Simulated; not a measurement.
# Ytterbium, fcc under BLYP: ground state and equation of state

What does BLYP give for ytterbium in the fcc structure? We relax it, solve it on a dense k-mesh, switch on spin-orbit coupling, then scale the cell to 7 volumes from 88 to 112 % of the relaxed one and try a fit of the equation of state. The k-meshes are 10×10×10 for the relaxation; 17×17×17 for the dense run; 10×10×10 for spin-orbit coupling; 17×17×17 for the volumes. The starting cell is the deposited one, from the Crystallography Open Database.

Program: an electronic-structure code. Level of theory: DFT BLYP, plane waves (420 eV) with PAW, scalar-relativistic; the PAW data stem from PBE, with regenerated cores. These are calculated values, not measurements.

### 1 The system as given

Symmetry: Fm-3m, No. 225, cubic system. The conventional cell has a = 5.486 Å, b = 5.486 Å, c = 5.486 Å, α = 90.00°, β = 90.00°, γ = 90.00°. Yb (site symmetry m-3m) is surrounded by 12 Yb at 3.88 Å.

Coordinates:

```
Yb
1.0
     0.00000    2.74310    2.74310
     2.74310    0.00000    2.74310
     2.74310    2.74310    0.00000
Yb
1
Direct
  0.00000 0.00000 0.00000
```

### 2 Relaxation of the cell

input.yaml

```yaml
crystal:
  lattice:
    - [0.0, 2.7431, 2.7431]
    - [2.7431, 0.0, 2.7431]
    - [2.7431, 2.7431, 0.0]
  atoms:
    - { symbol: Yb, position: [0.0, 0.0, 0.0] }
hamiltonian:
  xc: blyp
  pseudopotentials:
    kind: paw
    paw:
      Yb: "pseudopotentials/Yb.paw"
basis:
  ecutwfc: 420
  fft_grid_basis: typed
kpoints:
  mp_grid: { grid: [10, 10, 10], shift: [0, 0, 0] }
magnetization:
  spin_polarized: false
scf:
  occupations: { method: fermi_dirac, width: 0.1 }
relax:
  max_steps: 60
  f_tol: 0.01
  cell: {}
```

After this run come: The energy on a finer k-mesh; Spin-orbit coupling switched on; Equation of state: 88 %; Equation of state: 92 %; Equation of state: 96 %; Equation of state: 100 %; Equation of state: 104 %; Equation of state: 108 %; Equation of state: 112 %.

**Question.** What will these runs give? Wanted: space group; conventional cell; volume; shortest distance; gap on the mesh; V₀, B₀, B₀′.

As calculated:

| quantity | value |
| --- | --- |
| space group (spins left aside) | Fm-3m (No. 225) |
| conventional cell | a = 5.304 Å |
| volume | 37.306 Å³/atom |
| shortest distance | 3.751 Å |
| against the deposited volume | -9.6 % (41.281 Å³/atom) |
| gap on the mesh | none (levels filled in part) |
| V₀, B₀, B₀′ | 37.240 Å³/atom, 16.5 GPa, 3.9 |

In words: The volume comes out 9.6 % smaller than measured. Semilocal functionals tend to let ytterbium's f shell bond, which shrinks the cell. Levels at the Fermi energy are filled in part, as in a metal. Totals with and without spin-orbit coupling (-16.2 eV/atom apart) can't be read as binding, since the two-component data shift the zero of energy. The fitted modulus is 16.5 GPa, a soft solid.

**Sources of the measured values.**

The values below are for the bulk metal and come from reference works; they serve as general checks rather than fine tests. The cubic lattice constant is 5.4848 Å at 297 K [1] and 5.481 Å at room temperature [2], a difference of 0.004 Å. Thermal expansion makes the room-temperature cell larger than a static one by roughly 0.03 Å, far more than that difference. The density is given as 6.972 g/cm³ [3], 6.977 g/cm³ [4] and 6.98 g/cm³ [5], in keeping with these cells.

The enthalpy of atomization at 298 K is 152.009 kJ/mol [7] or 152.1 kJ/mol [10]. The standard entropy at 298 K is 59.831 J/(mol K) [7], 59.9 J/(mol K) [8] or 14.31 cal/(mol K) [6]; in common units the three agree within 0.1 J/(mol K). The first carries the label alpha [7], a name now usually kept for the hexagonal low-temperature form, but the cubic form is the stable one at 298 K, so the value probably belongs to it. The heat capacity at constant pressure is 6.39 cal/(mol K) at 298.15 K [6]. The change from the β phase to the body-centred cubic γ phase, which takes place on heating to roughly 800 °C, absorbs 1.75 kJ/mol [8].

Two sublimation enthalpies need care. The value of 36.479 kcal/mol at 0 K [6] probably belongs to the hexagonal phase, which is stable at low temperature, although it lies within 1 kJ/mol of the atomization enthalpies above. The value of 155.6 kJ/mol [9] is about 3.5 kJ/mol higher than the atomization enthalpies above; the compilations differ here, and the choice between them stays open.

Sources

[1] a printed reference work, on crystal structure data of rare earth metals
[2] a printed reference work, on close-packed crystal structures of the elements
[3] a printed reference work, on nodularising agents and rare earths for cast iron
[4] a printed reference work, on physical and magnetic constants of rare-earth metals
[5] a printed reference work, on magnetic properties of rare earth metals
[6] a printed reference work, on thermochemical properties of inorganic compounds and elements
[7] a printed reference work, on thermochemical data of inorganic substances
[8] a printed reference work, on thermodynamic properties of rare-earth metals
[9] a printed reference work, on thermodynamic data of lanthanide elements and compounds
[10] a printed reference work, on atomization energies and heats of formation in teaching

Timing: 10 timed runs behind this took 6.1 to 19 s of wall time each (median 8.5 s), on one thread (processor not recorded). Of these: BLYP equation of state (7 runs), 6.1 to 9.4 s each; BLYP relaxation, 19 s. Each time covers all that its run computed. The program was a development build.
